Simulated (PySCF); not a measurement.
# doublet [NF3]+: levels of theory compared

Wanted: a comparison of 6 runs (UB3LYP/6-31G*, U-wB97M-V/cc-pVTZ, UB3LYP/cc-pVTZ, UBHLYP/cc-pVTZ, UCAM-B3LYP/cc-pVTZ, UM06-2X/cc-pVTZ) of doublet [NF3]+. The job is set up through a Python script.

The calculation is run with PySCF 2.14.0.

1 further run of the same task is left out (set aside as unsound or not needed).

**Experimental background.**

NF₃ is a trigonal pyramid with three equivalent N–F single bonds and a lone pair on nitrogen. Reference works give the bond length as 1.371 Å [4], 1.37 Å [5] and 1.36 ± 0.02 Å [6], and the F–N–F angle as 102.1° [5], 102.3° [7] and 102.5 ± 1.5° [6]. These compiled geometries are a guide rather than a fine test.

The compiled rotational constants are more precise: B₀ = 0.356282 cm⁻¹ for the ¹⁴N species [9], and 10680.96 MHz perpendicular to the symmetry axis, from rotational spectroscopy [10]. After conversion of units they agree to about one part in 10⁵. A bond length of 1.371 Å with an angle of 102.1° reproduces them to about 0.1%, whereas 1.36 Å with 102.5° gives a constant more than 1% too large, though still within the uncertainty of that bond length.

Two compiled fundamentals belong to the N–F stretches: ν₁, the symmetric one, at 1032 cm⁻¹ and ν₃, the degenerate one, at 905 cm⁻¹ [13].

The mean N–F bond energy is compiled as 66.7 kcal/mol [8]. Removing the first fluorine, NF₃ → NF₂ + F, takes 58.4 ± 4.4 kcal/mol [3], a different quantity. This was derived through a thermochemical cycle from the N₂F₄ dissociation enthalpy, measured by mass spectrometry, and literature formation enthalpies, among them −29.7 ± 1.8 kcal/mol for NF₃, quoted from earlier work [3].

For the formation enthalpy of the gas, reference works give a standard value of −132.1 kJ/mol [1], about −32 kcal/mol, and −30.06 ± 0.3 kcal/mol for the ideal gas at 0 K [2]. The gap between these two has the sign and rough size expected for warming from 0 K to room temperature. Putting the standard value into the cycle would raise the first dissociation energy by about 2 kcal/mol, well inside its uncertainty.

A static calculation should give harmonic stretching wavenumbers roughly 20 cm⁻¹ above the fundamentals, an equilibrium rotational constant slightly above B₀, and an atomisation energy larger by the zero-point energy, roughly 6 kcal/mol.

The compiled dipole moments are small and close together: 0.23 D [5], 0.235 D [11] and 0.24 D [12]. Reference works also give a ¹⁴N quadrupole coupling with a magnitude of 7.07 MHz in the gas [14] (the constant along the symmetry axis is negative) and an average ground-state dipole polarizability of 3.62 × 10⁻²⁴ cm³ [15]. The latter is a static value that likely includes a vibrational part, so a purely electronic polarizability should come out clearly lower. The compiled first ionisation energy, 13.2 eV [16], is an old value; the modern one is near 13 eV.

Sources

[1] a printed reference work, on standard thermodynamic data of inorganic substances
[2] a printed reference work, on enthalpies of formation of small gas molecules
[3] "Mass Spectrometric Study of NF2, NF3, N2F2, and N2F4" (1961, doi:10.6028/jres.065A.041)
[4] a printed reference work, on bond lengths, covalent radii and electronegativity differences
[5] a printed reference work, on dipole moments and bond data of small molecules
[6] a printed reference work, on bond lengths and angles of inorganic molecules
[7] a printed reference work, on bond angles and electron pair repulsion in molecules
[8] a printed reference work, on polar covalence and bond energies of gaseous halides
[9] a printed reference work, on rotational constants and geometries of four-atomic molecules
[10] a printed reference work, on rotational energy levels of symmetric rotor molecules
[11] a printed reference work, on permittivity and dipole moments of gases
[12] a printed reference work, on molecular shape and dipole moments of molecules
[13] a printed reference work, on rotational constants, vibrational frequencies and rotation barriers of molecules
[14] a printed reference work, on nuclear quadrupole resonance of inorganic compounds
[15] a printed reference work, on average electric dipole polarizabilities of molecules
[16] a printed reference work, on ionisation energies of atoms and small molecules

The runs below aren't set against these values.

## 1. The system as given

[NF3]+ has 4 atoms, charge +1, and is taken as a doublet. As SMILES of the parent species, `FN(F)F`. The coordinates come from a PBE0-D4/def2-TZVP relaxation. That shape belongs to the parent species and isn't relaxed for this state.

Bond lengths: F1–N2 1.360 Å, N2–F3 1.360 Å, N2–F4 1.360 Å. Angles: F1–N2–F3 102.1°, F1–N2–F4 102.1°, F3–N2–F4 102.1°.

## 2. The energy at UB3LYP/6-31G(d) (spherical functions) (run 1)

File job.py:

```python
from pyscf import gto, dft

mol = gto.Mole()
mol.atom = '''
F      1.160311     0.000643     2.016205
N      0.667867    -0.140123    -0.503140
F     -1.202395    -1.901990    -0.590048
F     -0.625783     2.041490    -0.923018
'''
mol.verbose = 4
mol.charge = 1
mol.unit = 'bohr'
mol.spin = 1
mol.basis = '6-31g*'
mol.max_memory = 1860
mol.build()

mf = dft.UKS(mol, xc='b3lyp')
mf.conv_tol = 1e-10
mf.grids.level = 5
mf.kernel()
if not mf.converged:
    mf = mf.newton().run(mf.mo_coeff, mf.mo_occ)

e_tot = mf.e_tot
print(f'total energy: {e_tot:.8f} hartree')
```

The run is started by

```console
$ OMP_NUM_THREADS=1 python job.py
```

What it wrote:

```text
PySCF version 2.14.0

[... 53 lines left out ...]
WARN: HOMO -0.304238839032012 >= LUMO -0.30423883903201
[... 54 lines left out ...]
converged SCF energy = -353.588320793738  <S^2> = 0.75693  2S+1 = 2.006918
total energy: -353.58832079 hartree
```

It took 14 s on 1 thread of Arm Neoverse V1, shared host; peak memory 0.31 GiB.

## 3. A single-point energy at U-wB97M-V/cc-pVTZ (run 2)

File run.py:

```python
from pyscf import gto, dft

mol = gto.M(
    atom='''
F      1.160311     0.000643     2.016205
N      0.667867    -0.140123    -0.503140
F     -1.202395    -1.901990    -0.590048
F     -0.625783     2.041490    -0.923018
''',
    charge=1,
    verbose=4,
    basis='cc-pvtz',
    unit='bohr',
    max_memory=1860,
    spin=1,
)

mf = dft.UKS(mol, xc='wb97m-v')
mf.grids.level = 5
mf.conv_tol = 1e-10
mf.nlcgrids.level = 1
mf.kernel()
if not mf.converged:
    mf = mf.newton().run(mf.mo_coeff, mf.mo_occ)

energy = mf.e_tot
print('E(%s) = %.9f' % ('WB97M-V', energy))
```

The run is started by

```console
$ OMP_NUM_THREADS=1 python run.py
```

What it wrote:

```text
PySCF version 2.14.0

[... 63 lines left out ...]
WARN: HOMO -0.30204380185967 >= LUMO -0.302043801859664
[... 54 lines left out ...]
converged SCF energy = -353.651161336785  <S^2> = 0.75728071  2S+1 = 2.0072675
E(WB97M-V) = -353.651161337
```

Wall time 2.2 min (1 thread of Arm Neoverse V1, shared host); peak memory 0.73 GiB.

Runs 3 to 5 aren't shown in full; the table further down has their settings and results.

## 4. A single-point energy at UM06-2X/cc-pVTZ (run 6)

File input.py:

```python
from pyscf import gto, dft

system = gto.Mole()
system.atom = 'F 0.614010 0.000340 1.066930; N 0.353420 -0.074150 -0.266250; F -0.636280 -1.006490 -0.312240; F -0.331150 1.080310 -0.488440'
system.max_memory = 1860
system.spin = 1
system.verbose = 3
system.basis = 'cc-pvtz'
system.charge = 1
system.build()

mf = dft.UKS(system)
mf.xc = 'm06-2x'
mf.conv_tol = 1e-10
mf.grids.level = 5
mf.kernel()
if not mf.converged:
    mf = mf.newton().run(mf.mo_coeff, mf.mo_occ)

e_final = mf.e_tot
print('E(%s) = %.9f' % ('M06-2X', e_final))
```

The run is started by

```console
$ OMP_NUM_THREADS=1 python input.py
```

What it wrote:

```text
WARN: HOMO -0.311181991408052 >= LUMO -0.311181991408054

converged SCF energy = -353.598503819971  <S^2> = 0.76010962  2S+1 = 2.0100842
E(M06-2X) = -353.598503820
```

Run time: 95 s. Hardware: 1 thread of Arm Neoverse V1, shared host; peak memory 0.72 GiB.

## 5. The series

| run | level | nlc grid | energy (Eh) | HOMO energy (eV) | LUMO energy (eV) | ⟨S²⟩ | wall time |
| --- | --- | --- | --- | --- | --- | --- | --- |
| 1 | UB3LYP/6-31G* (spherical functions) | – | -353.588321 | -20.57 | -16.60 | 0.757 | 14 s |
| 2 | U-wB97M-V/cc-pVTZ | 1 | -353.651161 | -23.39 | -14.09 | 0.757 | 2.2 min |
| 3 | UB3LYP/cc-pVTZ | – | -353.732385 | -20.80 | -16.78 | 0.757 | 41 s |
| 4 | UBHLYP/cc-pVTZ | – | -353.567242 | -23.44 | -15.18 | 0.768 | 42 s |
| 5 | UCAM-B3LYP/cc-pVTZ | – | -353.641874 | -22.72 | -15.25 | 0.759 | 55 s |
| 6 | UM06-2X/cc-pVTZ | – | -353.598504 | -23.12 | -15.57 | 0.760 | 95 s |

## 6. Summary of results

```
                                 quantity          value
                      run 6: total energy  -353.59850 Eh
run 6: HOMO energy (highest over α and β)      -23.12 eV
 run 6: LUMO energy (lowest over α and β)      -15.57 eV
                              run 6: ⟨S²⟩          0.760
```

**Reading.** Totals of different functionals can't be ranked against each other. All runs together took 6.3 min, the longest 2.2 min.
